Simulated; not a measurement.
# ScB2: vibrational, elastic and dielectric response, part 2 of 3

The task, for ScB2: relax the cell, relax to small forces and stress, get the zone-centre modes and compute the elastic constants.

DFT LDA, scalar-relativistic, plane waves, PAW. The steps go on from the part before.

## 5. A stricter relaxation, with the smearing for a metal

The response runs start from a cell at rest, found with their own mesh and filling of the bands.

input.yaml reads:

```yaml
crystal:
  lattice:
    - [3.0996940226, 0.0, 0.0]
    - [-1.5498470113, 2.6844137676, 0.0]
    - [0.0, 0.0, 3.4537990915]
  atoms:
    - { symbol: Sc, position: [0.0, 0.0, 0.0] }
    - { symbol: B, position: [0.3333333333, 0.6666666667, 0.5] }
    - { symbol: B, position: [0.6666666667, 0.3333333333, 0.5] }
basis:
  ecutwfc: 420
kpoints:
  mp_grid: { grid: [15, 15, 12] }
hamiltonian:
  xc: lda
scf:
  occupations: { method: fermi_dirac, width: 0.15 }
output:
  forces: true
  stress: true
  eigenvalues: true
relax:
  adjacent_minimum: "off"
  f_tol: 0.001
  max_steps: 60
  cell: { stress_tol: 0.01 }
```

Launch:

```
$ dft run input.yaml --threads 1 --pin off --max-ram 2560MiB --backend cpu --events-out ev --progress --plain --runs-dir out
```

The log of the run:

```text
Warning: RAYON_NUM_THREADS=1 ignored (pool sized by the plan → 1); use --threads N
Engine: dft, x86_64-unknown-linux-gnu
Pseudopotentials: kind: paw
Pseudopotential: Sc, paw, valence charge 11, recommended cutoff 420 eV (normal), Sc.paw
Pseudopotential: B, paw, valence charge 3, recommended cutoff 420 eV (normal), B.paw
Functional definition: SPW92
  exchange = slater_x
  correlation = pw_c
Crystal: 3 atoms, lattice volume = 28.739 Å³
Basis set: ecut = 420 eV, 563 PW (Γ)
Bands: 13, of which v1, the nominal top of the filled ones, is band 9 counted from 1 (8 counted from 0)
Symmetry: 24 space group operations
Space group: P6/mmm (ITA 191), of the structure as read, at distance tolerance 3.1e-5 Å
k-points: 189 of 2700
Non-local potential: Sc, projectors of the file, l = 0: 3, l = 1: 2, l = 2: 3, l = 3: 1
Non-local potential: B, projectors of the file, l = 0: 2, l = 1: 2, l = 2: 1
PAW form: soft (Blöchl's): semilocal exchange-correlation on the pseudo side does not see the compensation charge
PAW frozen core: Sc, regenerated for the run's functional, and the local potential with it (the file was generated under x = pbe(κ = 0.804, μ = 0.2195149727645171), c = pbe(β = 0.06672455060314922))
PAW frozen core: B, regenerated for the run's functional, and the local potential with it (the file was generated under x = pbe(κ = 0.804, μ = 0.2195149727645171), c = pbe(β = 0.06672455060314922))
PAW one-centre angular grid: Sc, 590 points (default); XC on 64 Gauss nodes
PAW one-centre angular grid: B, 110 points (default); XC on 64 Gauss nodes
Initial density: superposition of atomic densities (neutral atoms: chi_scale 0, normalization atom), corrected by the library's trained network
Initial wavefunctions: pseudopotential atomic-orbital guess
Functional: x = slater, c = lda
SCF iter   1: F=—  HF=-2391.352731 eV  |F-HF|=—  |Δ(HF+E_count)|=         —  Δρ=4.62e-3  dr2=2.57e-3  ethr=1.77e-3  ⟨swp⟩=4.3  Hψ=11910  notcnv=0
preconditioner: auto → none  [metal: Δε(μ)=0.035 eV  Ē_g=17.385 eV  σ=0.150 eV  W_gap=0.06  n_scr=8 (ndim 8)  ℏωp=26.8 eV  f_vac=0.000  D(μ)=0.90/eV (n_scr^D=8)  sad-step TF]
SCF iter   2: F=—  HF=-2391.352010 eV  |F-HF|=—  |Δ(HF+E_count)|=   7.21e-4  Δρ=2.60e-3  dr2=9.00e-4  ethr=1.51e-5  ⟨swp⟩=1.4  Hψ=4367  notcnv=0
SCF iter   3: F=—  HF=-2391.351872 eV  |F-HF|=—  |Δ(HF+E_count)|=   1.38e-4  Δρ=2.85e-4  dr2=1.38e-5  ethr=5.29e-6  ⟨swp⟩=1.0  Hψ=2524  notcnv=0
SCF iter   4: F=—  HF=-2391.351870 eV  |F-HF|=—  |Δ(HF+E_count)|=   2.06e-6  Δρ=4.12e-5  dr2=5.58e-7  ethr=8.13e-8  ⟨swp⟩=2.8  Hψ=4138  notcnv=0
iter 5 did not close the SCF: its close was put off for the readings that it lacked (scf_convergence_deferred on its scf_iter line)
SCF iter   5: F=-2391.351869 eV  HF=-2391.351869 eV  |F-HF|=1.29e-9  |Δ(HF+E_count)|=   2.01e-7  Δρ=7.53e-6  dr2=9.25e-9  ethr=3.28e-9  ⟨swp⟩=2.1  Hψ=3929  notcnv=0
SCF iter   6: F=-2391.351869 eV  HF=-2391.351869 eV  |F-HF|=2.64e-11  |Δ(HF+E_count)|=   1.64e-9  Δρ=8.05e-7  dr2=1.05e-10  ethr=5.44e-11  ⟨swp⟩=1.5  Hψ=7340  notcnv=0
SCF 1 converged in 6 iterations: F = -2391.351869 eV  dr2 = 1.05e-10
relax step   1: F+E_penalty+E_count = -2391.35186938 eV  Δ(F+E_penalty+E_count) = +0.000e0 eV  max|allowed force component| = 1.789e-16 eV/Å  Δτ_max = 0.0000 Å  P = +0.118 GPa  Ω = 28.739 Å³  (6 SCF iters, dr2 threshold 1.00e-7 eV, accepted)
Crystal: 3 atoms, lattice volume = 28.770 Å³
Initial density: handed on by an earlier stage of this run
Initial wavefunctions: those handed on with the density
iter 1 solved again at ethr=1.65e-8 eV; its pass at ethr=3.10e-3 eV (dr2=2.81e-6 eV) is discarded
SCF iter   1: F=—  HF=-2391.351883 eV  |F-HF|=—  |Δ(HF+E_count)|=         —  Δρ=1.30e-4  dr2=3.24e-6  ethr=1.65e-8  ⟨swp⟩=2.6  Hψ=15865  notcnv=0
preconditioner: auto → none  [metal: Δε(μ)=0.030 eV  Ē_g=8.478 eV  σ=0.150 eV  W_gap=0.05  n_scr=8 (ndim 8)  ℏωp=20.8 eV  f_vac=0.000  D(μ)=0.90/eV (n_scr^D=8)]
SCF iter   2: F=—  HF=-2391.351882 eV  |F-HF|=—  |Δ(HF+E_count)|=   8.40e-7  Δρ=5.55e-5  dr2=4.32e-7  ethr=1.65e-8  ⟨swp⟩=2.2  Hψ=3448  notcnv=0
iter 3 did not close the SCF: its close was put off for the readings that it lacked (scf_convergence_deferred on its scf_iter line)
SCF iter   3: F=-2391.351882 eV  HF=-2391.351882 eV  |F-HF|=6.59e-10  |Δ(HF+E_count)|=   7.01e-8  Δρ=8.30e-6  dr2=6.57e-9  ethr=2.54e-9  ⟨swp⟩=1.7  Hψ=2772  notcnv=0
iter 4 did not close the SCF: its close was put off for the readings that it lacked (scf_convergence_deferred on its scf_iter line)
SCF iter   4: F=-2391.351882 eV  HF=-2391.351882 eV  |F-HF|=2.68e-11  |Δ(HF+E_count)|=   1.02e-9  Δρ=9.17e-7  dr2=7.56e-11  ethr=3.87e-11  ⟨swp⟩=2.1  Hψ=3209  notcnv=0
iter 5 did not close the SCF: its close was put off for the readings that it lacked (scf_convergence_deferred on its scf_iter line)
SCF iter   5: F=-2391.351882 eV  HF=-2391.351882 eV  |F-HF|=9.09e-13  |Δ(HF+E_count)|=  3.91e-11  Δρ=1.48e-7  dr2=3.08e-12  ethr=1.00e-12  ⟨swp⟩=2.1  Hψ=3548  notcnv=0
SCF iter   6: F=-2391.351882 eV  HF=-2391.351882 eV  |F-HF|=4.55e-13  |Δ(HF+E_count)|=  1.36e-12  Δρ=1.20e-8  dr2=1.95e-14  ethr=1.00e-12  ⟨swp⟩=1.0  Hψ=5739  notcnv=0
SCF 2 converged in 6 iterations: F = -2391.351882 eV  dr2 = 1.95e-14
relax step   2: F+E_penalty+E_count = -2391.35188159 eV  Δ(F+E_penalty+E_count) = -1.221e-5 eV  max|allowed force component| = 2.467e-17 eV/Å  Δτ_max = 0.0000 Å  P = -0.064 GPa  Ω = 28.770 Å³  energy of the carried Pulay correction = -3.358e-5 eV  (6 SCF iters, dr2 threshold 3.00e-7 eV, accepted)
Crystal: 3 atoms, lattice volume = 28.760 Å³
iter 1 solved again at ethr=1.92e-9 eV; its pass at ethr=3.10e-3 eV (dr2=3.26e-7 eV) is discarded
SCF iter   1: F=—  HF=-2391.351903 eV  |F-HF|=—  |Δ(HF+E_count)|=         —  Δρ=3.90e-5  dr2=3.50e-7  ethr=1.92e-9  ⟨swp⟩=2.5  Hψ=15803  notcnv=0
preconditioner: auto → none  [metal: Δε(μ)=0.029 eV  Ē_g=8.482 eV  σ=0.150 eV  W_gap=0.05  n_scr=8 (ndim 8)  ℏωp=20.8 eV  f_vac=0.000  D(μ)=0.90/eV (n_scr^D=8)]
iter 2 did not close the SCF: its close was put off for the readings that it lacked (scf_convergence_deferred on its scf_iter line)
SCF iter   2: F=-2391.351903 eV  HF=-2391.351903 eV  |F-HF|=1.96e-8  |Δ(HF+E_count)|=   8.76e-8  Δρ=1.66e-5  dr2=4.48e-8  ethr=1.92e-9  ⟨swp⟩=2.1  Hψ=3032  notcnv=0
iter 3 did not close the SCF: its close was put off for the readings that it lacked (scf_convergence_deferred on its scf_iter line)
SCF iter   3: F=-2391.351903 eV  HF=-2391.351903 eV  |F-HF|=2.00e-11  |Δ(HF+E_count)|=   7.82e-9  Δρ=2.66e-6  dr2=7.19e-10  ethr=2.64e-10  ⟨swp⟩=1.7  Hψ=2726  notcnv=0
iter 4 did not close the SCF: its close was put off for the readings that it lacked (scf_convergence_deferred on its scf_iter line)
SCF iter   4: F=-2391.351903 eV  HF=-2391.351903 eV  |F-HF|=9.09e-13  |Δ(HF+E_count)|=  4.77e-11  Δρ=3.12e-7  dr2=9.65e-12  ethr=4.23e-12  ⟨swp⟩=2.3  Hψ=3448  notcnv=0
iter 5 did not close the SCF: its close was put off for the readings that it lacked (scf_convergence_deferred on its scf_iter line)
SCF iter   5: F=-2391.351903 eV  HF=-2391.351903 eV  |F-HF|=4.55e-13  |Δ(HF+E_count)|=  3.64e-12  Δρ=5.50e-8  dr2=4.49e-13  ethr=1.00e-12  ⟨swp⟩=1.0  Hψ=2457  notcnv=0
SCF iter   6: F=-2391.351903 eV  HF=-2391.351903 eV  |F-HF|=4.55e-13  |Δ(HF+E_count)|=  4.55e-13  Δρ=4.86e-9  dr2=4.87e-15  ethr=1.00e-12  ⟨swp⟩=1.0  Hψ=5703  notcnv=0
SCF 3 converged in 6 iterations: F = -2391.351903 eV  dr2 = 4.87e-15
relax step   3: F+E_penalty+E_count = -2391.35190267 eV  Δ(F+E_penalty+E_count) = -2.108e-5 eV  max|allowed force component| = 1.789e-16 eV/Å  Δτ_max = 0.0000 Å  P = -0.004 GPa  Ω = 28.760 Å³  energy of the carried Pulay correction = -2.265e-5 eV  (6 SCF iters, dr2 threshold 1.06e-7 eV, accepted)
Initial wavefunctions: pseudopotential atomic-orbital guess (no wavefunctions were taken with the density)
iter 1 solved again at ethr=7.13e-9 eV; its pass at ethr=3.10e-3 eV (dr2=1.21e-6 eV) is discarded
SCF iter   1: F=—  HF=-2391.351923 eV  |F-HF|=—  |Δ(HF+E_count)|=         —  Δρ=3.19e-6  dr2=2.86e-10  ethr=7.13e-9  ⟨swp⟩=3.0  Hψ=19213  notcnv=0
SCF iter   2: F=—  HF=-2391.351923 eV  |F-HF|=—  |Δ(HF+E_count)|=  6.64e-10  Δρ=1.60e-6  dr2=7.10e-11  ethr=1.68e-12  ⟨swp⟩=2.0  Hψ=3924  notcnv=0
iter 3 did not close the SCF: its close was put off for the readings that it lacked (scf_convergence_deferred on its scf_iter line)
SCF iter   3: F=-2391.351923 eV  HF=-2391.351923 eV  |F-HF|=4.55e-13  |Δ(HF+E_count)|=  2.61e-10  Δρ=3.81e-8  dr2=1.80e-13  ethr=1.00e-12  ⟨swp⟩=1.0  Hψ=2457  notcnv=0
iter 4 did not close the SCF: its close was put off for the readings that it lacked (scf_convergence_deferred on its scf_iter line)
SCF iter   4: F=-2391.351923 eV  HF=-2391.351923 eV  |F-HF|=4.55e-13  |Δ(HF+E_count)|=  4.55e-13  Δρ=5.73e-9  dr2=2.98e-15  ethr=1.00e-12  ⟨swp⟩=1.0  Hψ=2457  notcnv=0
iter 5 did not close the SCF: its close was put off for the readings that it lacked (scf_convergence_deferred on its scf_iter line)
SCF iter   5: F=-2391.351923 eV  HF=-2391.351923 eV  |F-HF|=0.00e0  |Δ(HF+E_count)|=    0.00e0  Δρ=1.72e-9  dr2=3.61e-16  ethr=1.00e-12  ⟨swp⟩=1.0  Hψ=2457  notcnv=0
iter 6 did not close the SCF: its close was put off for the readings that it lacked (scf_convergence_deferred on its scf_iter line)
SCF iter   6: F=-2391.351923 eV  HF=-2391.351923 eV  |F-HF|=9.09e-13  |Δ(HF+E_count)|=  9.09e-13  Δρ=2.98e-10  dr2=2.00e-17  ethr=1.00e-12  ⟨swp⟩=1.0  Hψ=2457  notcnv=0
SCF iter   7: F=-2391.351923 eV  HF=-2391.351923 eV  |F-HF|=0.00e0  |Δ(HF+E_count)|=  9.09e-13  Δρ=8.57e-11  dr2=1.78e-18  ethr=1.00e-12  ⟨swp⟩=1.2  Hψ=5722  notcnv=0
SCF 4 converged in 7 iterations: F = -2391.351923 eV  dr2 = 1.78e-18
relax step   4: F+E_penalty+E_count = -2391.35192276 eV  Δ(F+E_penalty+E_count) = -2.009e-5 eV  max|allowed force component| = 1.480e-16 eV/Å  Δτ_max = 0.0000 Å  P = -0.003 GPa  Ω = 28.760 Å³  stress off target by 5.32e-3 GPa  SCF on the basis re-selected at this cell (its energy is not comparable with the rows above)  (7 SCF iters)
basis re-selected at this cell: Δ(F+E_penalty+E_count) = -2.009e-5 eV, ΔP = +0.001 GPa vs the last step (what re-selecting the basis moved, of the pressure what is left beyond the Pulay correction that the steps carried, after the strain that the cell walked since its last selection, with what the two solves' SCF thresholds leave and, on support functions, any second-order correction that the steps lacked; it is no measure of the basis error at this ecutwfc). This SCF's stress stands 5.32e-3 GPa from its target on what of the cell is left free (relax.cell.stress_tol is 1.00e-2 GPa) and its largest allowed force component is 1.48e-16 eV/Å (relax.f_tol is 1.00e-3 eV/Å): within both
SCF converged after 7 iterations
Free energy (F): -2391.351923 eV
Harris-Foulkes:  -2391.351923 eV  (|F-HF|=0.00e0)
Internal energy: -2391.286219 eV  (E = F + TS)
E sigma→0 (E₀):  -2391.319071 eV
Entropy (-TS):   -0.065703 eV (-21.901 meV/atom)
Fermi energy:    12.429544 eV
--- Per-component energies (eV) ---
  E_band       = -81.569799
  E_kinetic    = 365.414542
  E_local      = -718.626911  (includes V_loc(G=0)·N_el)
  E_nonlocal   = 108.964114
  E_hartree    = 247.678098
  E_xc         = -170.615250
  E_vxc        = -209.303399  (∫ρ·V_xc dr)
  E_paw        = -1055.177132  (= ΣΔE_a)
  E_vpaw       = -123.374342  (= ΣTr[D̂ρ^β])
  E_aug_tail   = -0.000000  (compensation charges beyond the density's cutoff)
  E_ewald      = -1169.320272
  E_core_change = 0.396591  (= ΣΔE_core)
  E_smearing   = -0.065703  (= −TS)
  E_closure    = 0.000000  (closes the sum)
  Σ components = -2391.351923   (vs F -2391.351923, Δ=0.00e0)
--- Forces (eV/Å), atoms counted from 1 ---
  atom   1  Sc     0.00000000    -0.00000000     0.00000000
  atom   2  B     -0.00000000    -0.00000000    -0.00000000
  atom   3  B     -0.00000000     0.00000000     0.00000000
  max |Σ_I F_I| component: 1.11e-16 eV/Å
--- Stress (GPa, compression-positive) ---
       -0.005317      -0.000000       0.000000
       -0.000000      -0.005317       0.000000
        0.000000       0.000000       0.000270
  P = ⅓ Tr σ = -0.0035 GPa (-0.035 kbar)
--- Band table (eV; the first three rows and the last of 189) ---
  k-point 0: bands = ["-35.1381", "-14.1709", "-13.8065", "-13.8065", "0.8021", "10.9489", "11.4977", "11.4977", "11.9608", "16.6961", "16.6961", "17.5002", "17.5002"]
  k-point 1: bands = ["-35.1371", "-14.1871", "-13.8055", "-13.8055", "0.8871", "10.2984", "11.5581", "11.5581", "12.5698", "16.3933", "16.3933", "17.3509", "17.3509"]
  k-point 2: bands = ["-35.1344", "-14.2310", "-13.8025", "-13.8025", "1.1317", "9.3118", "11.7360", "11.7360", "13.4450", "15.8127", "15.8127", "16.9402", "16.9402"]
  k-point 188: bands = ["-35.0250", "-14.2260", "-14.1968", "-14.1968", "5.3604", "5.3604", "8.2212", "10.9386", "10.9386", "17.1574", "18.6483", "18.6483", "19.0175"]
--- Relaxed structure (3 steps of the walk, 3 accepted, 1 SCFs on fresh bases) ---
  F+E_penalty+E_count = -2391.35192276 eV   max|allowed force component| = 1.480e-16 eV/Å   (the final SCF, on the basis selected at the relaxed cell)
  cell:  # Å, volume = 28.7600 Å³
    - [3.0988773245743597, 0.0, 0.0]
    - [-1.5494386622871799, 2.6837064862929507, 0.0]
    - [0.0, 0.0, 3.458195383215365]
  atoms:
    - { symbol: Sc, position: [1.6708539167565532e-35, 3.686890639428827e-35, 0.0] }
    - { symbol: B, position: [0.33333333333333337, 0.6666666666666667, 0.5000000000000001] }
    - { symbol: B, position: [0.6666666666666666, 0.33333333333333337, 0.5000000000000001] }
```

Run time: 10 s. Hardware: 1 thread of Intel Xeon 6975P-C (Granite Rapids), shared host; peak memory 0.42 GiB.

Step by step:

```csv
step,E - E(step 1) (eV/cell),largest force component (eV/Å),pressure (GPa),volume (Å³)
1,0.0000,0.0000,0.12,28.74
2,0.0000,0.0000,-0.06,28.77
3,0.0000,0.0000,0.00,28.76
4,-0.0001,0.0000,0.00,28.76
```

Step 1 is the start. Step 4 repeats the geometry before it on a plane-wave basis chosen anew for that cell, so its energy need not be comparable with the rows above.

|  | before | after | change |
| --- | --- | --- | --- |
| a (Å) | 3.100 | 3.099 | 0.0 % |
| b (Å) | 3.100 | 3.099 | 0.0 % |
| c (Å) | 3.454 | 3.458 | +0.1 % |
| volume (Å³/atom) | 9.58 | 9.59 | +0.1 % |
| shortest distance (Å) | 1.790 | 1.789 | 0.0 % |
| space group (0.01 Å) | P6/mmm | P6/mmm | same |

Forces and stress were held to the start's 24 operations: a distortion of lower symmetry was not tested.

## 6. Phonons at the zone centre

input.yaml reads:

```yaml
crystal:
  lattice:
    - [3.0988773246, 0.0, 0.0]
    - [-1.5494386623, 2.6837064863, 0.0]
    - [0.0, 0.0, 3.4581953832]
  atoms:
    - { symbol: Sc, position: [0.0, 0.0, 0.0] }
    - { symbol: B, position: [0.3333333333, 0.6666666667, 0.5] }
    - { symbol: B, position: [0.6666666667, 0.3333333333, 0.5] }
basis:
  ecutwfc: 420
kpoints:
  mp_grid: { grid: [15, 15, 12] }
hamiltonian:
  xc: lda
scf:
  occupations: { method: fermi_dirac, width: 0.15 }
output:
  eigenvalues: true
phonons:
  method: dfpt
  eigenvectors: true
```

Launch:

```
$ dft run input.yaml --threads 1 --pin off --max-ram 2560MiB --backend cpu --events-out ev --progress --plain --runs-dir out
```

The log of the run:

```text
Warning: RAYON_NUM_THREADS=1 ignored (pool sized by the plan → 1); use --threads N
zone centre: on kpoints.mp_grid the ground state, and the responses unless they are solved on pairs of k-points, stand on 448 of the mesh's 2700 k-points, reduced under 4 symmetry operations, with k and −k counted as one. Each operation leaves every solved displacement unchanged or reverses it
[... 7 set-up lines as earlier in the session ...]
Crystal: 3 atoms, lattice volume = 28.760 Å³
Basis set: ecut = 420 eV, 563 PW (Γ), exchange–correlation on 48×48×48 points (8 copies of the dense FFT grid, shifted against one another)
Bands: 13, of which v1, the nominal top of the filled ones, is band 9 counted from 1 (8 counted from 0)
[... 1 set-up line as earlier in the session ...]
k-points: 448 of 2700 (irreducible under 4 space group operations, time reversal used)
[... 10 set-up lines as earlier in the session ...]
SCF iter   1: F=—  HF=-2391.352808 eV  |F-HF|=—  |Δ(HF+E_count)|=         —  Δρ=4.62e-3  dr2=2.58e-3  ethr=1.77e-3  ⟨swp⟩=4.3  Hψ=28304  notcnv=0
preconditioner: auto → none  [metal: Δε(μ)=0.038 eV  Ē_g=17.380 eV  σ=0.150 eV  W_gap=0.06  n_scr=8 (ndim 8)  ℏωp=26.8 eV  f_vac=0.000  D(μ)=0.90/eV (n_scr^D=8)  sad-step TF]
SCF iter   2: F=—  HF=-2391.352066 eV  |F-HF|=—  |Δ(HF+E_count)|=   7.42e-4  Δρ=2.60e-3  dr2=9.11e-4  ethr=1.52e-5  ⟨swp⟩=1.3  Hψ=10252  notcnv=0
SCF iter   3: F=—  HF=-2391.351925 eV  |F-HF|=—  |Δ(HF+E_count)|=   1.41e-4  Δρ=2.88e-4  dr2=1.41e-5  ethr=5.36e-6  ⟨swp⟩=1.0  Hψ=5991  notcnv=0
SCF iter   4: F=—  HF=-2391.351923 eV  |F-HF|=—  |Δ(HF+E_count)|=   2.41e-6  Δρ=4.17e-5  dr2=5.71e-7  ethr=8.30e-8  ⟨swp⟩=2.7  Hψ=9791  notcnv=0
SCF iter   5: F=—  HF=-2391.351923 eV  |F-HF|=—  |Δ(HF+E_count)|=   4.04e-7  Δρ=7.73e-6  dr2=9.76e-9  ethr=3.36e-9  ⟨swp⟩=2.1  Hψ=9340  notcnv=0
SCF iter   6: F=—  HF=-2391.351923 eV  |F-HF|=—  |Δ(HF+E_count)|=   1.65e-9  Δρ=7.94e-7  dr2=1.02e-10  ethr=5.74e-11  ⟨swp⟩=2.3  Hψ=8475  notcnv=0
SCF iter   7: F=-2391.351923 eV  HF=-2391.351923 eV  |F-HF|=9.09e-13  |Δ(HF+E_count)|=  1.14e-11  Δρ=1.01e-7  dr2=1.39e-12  ethr=1.00e-12  ⟨swp⟩=5.0  Hψ=21697  notcnv=0
SCF 1 converged in 7 iterations: F = -2391.351923 eV  dr2 = 1.39e-12
DFPT response loops at Γ: preconditioner auto → Kerker (q_TF=auto, 2.499 Å⁻¹) (partly filled bands, converged f_vac=0.000); β = 1.00, the filter's whole step (`scf.mixing.beta` (0.50) is not read by the response loops under this deck's `scf.mixing.preconditioner`; to damp them name `kerker` or `kerker_dos`, under which they read `scf.mixing.beta`, and type it under 1.00, their step now; both keys bind the ground state too); Broyden in place of MSR1
SCF converged after 7 iterations
Free energy (F): -2391.351923 eV
Harris-Foulkes:  -2391.351923 eV  (|F-HF|=9.09e-13)
Internal energy: -2391.286220 eV  (E = F + TS)
E sigma→0 (E₀):  -2391.319071 eV
Entropy (-TS):   -0.065703 eV (-21.901 meV/atom)
Fermi energy:    12.429544 eV
--- Per-component energies (eV) ---
  E_band       = -81.569784
  E_kinetic    = 365.414538
  E_local      = -718.626887  (includes V_loc(G=0)·N_el)
  E_nonlocal   = 108.964106
  E_hartree    = 247.678083
  E_xc         = -170.615251
  E_vxc        = -209.303400  (∫ρ·V_xc dr)
  E_paw        = -1055.177128  (= ΣΔE_a)
  E_vpaw       = -123.374333  (= ΣTr[D̂ρ^β])
  E_aug_tail   = -0.000000  (compensation charges beyond the density's cutoff)
  E_ewald      = -1169.320272
  E_core_change = 0.396591  (= ΣΔE_core)
  E_smearing   = -0.065703  (= −TS)
  E_closure    = 0.000000  (closes the sum)
  Σ components = -2391.351923   (vs F -2391.351923, Δ=0.00e0)
--- Band table (eV; the first three rows and the last of 448) ---
  k-point 0: bands = ["-35.1381", "-14.1709", "-13.8065", "-13.8065", "0.8021", "10.9489", "11.4977", "11.4977", "11.9608", "16.6961", "16.6961", "17.5002", "17.5002"]
  k-point 1: bands = ["-35.1371", "-14.1871", "-13.8055", "-13.8055", "0.8871", "10.2984", "11.5581", "11.5581", "12.5698", "16.3933", "16.3933", "17.3509", "17.3509"]
  k-point 2: bands = ["-35.1344", "-14.2310", "-13.8025", "-13.8025", "1.1317", "9.3118", "11.7360", "11.7360", "13.4450", "15.8127", "15.8127", "16.9402", "16.9402"]
  k-point 447: bands = ["-35.0410", "-14.2621", "-14.2554", "-14.0009", "3.9459", "7.1222", "8.8762", "9.7301", "11.5074", "16.7876", "17.7231", "18.0090", "18.7321"]
--- Phonons (Γ-DFPT): 4 representative perturbations + reference, on 448 of 2700 k-points (Σ response iterations 12) ---
  k mesh reduced under 4 symmetry operations, with k and −k counted as one. Each operation leaves every solved displacement unchanged or reverses it
  ASR residual: 3.510e-4 → 0.000e0 eV/Å²; symmetrization residual: 4.066e-7 eV/Å²
  ASR residual per site (eV/Å²): 3.51e-4 2.64e-6 2.64e-6
  Γ frequencies (cm⁻¹): 0.00 0.00 0.00 431.76 431.76 443.14 628.59 789.37 789.37
  non-analytic LO–TO correction: not included (Born effective charges unavailable; polar crystals: no LO–TO splitting at Γ)
```

Run time: 39 s. Hardware: 1 thread of Intel Xeon 6975P-C (Granite Rapids), shared host; peak memory 0.9 GiB.

Optical levels at the zone centre, without the three acoustic modes (i: imaginary):

| cm⁻¹ | meV | modes |
| --- | --- | --- |
| 432 | 53.5 | 2 |
| 443 | 54.9 | 1 |
| 629 | 77.9 | 1 |
| 789 | 97.9 | 2 |

Displacements in the lowest optical mode (432 cm⁻¹), eigenvector over the root of the mass, scaled so that the longest move is 1. It is one member of a degenerate level, so its direction within the level is arbitrary.

| atom | x | y | z |
| --- | --- | --- | --- |
| Sc1 | 0.00 | 0.48 | 0.00 |
| B2 | 0.00 | -1.00 | 0.00 |
| B3 | 0.00 | -1.00 | 0.00 |

Displacements in the highest mode (789 cm⁻¹), eigenvector over the root of the mass, scaled so that the longest move is 1. It is one member of a degenerate level, so its direction within the level is arbitrary.

| atom | x | y | z |
| --- | --- | --- | --- |
| Sc1 | 0.00 | 0.00 | 0.00 |
| B2 | -0.71 | -0.71 | 0.00 |
| B3 | 0.71 | 0.71 | 0.00 |

(Part 2 of 3 ends here.)
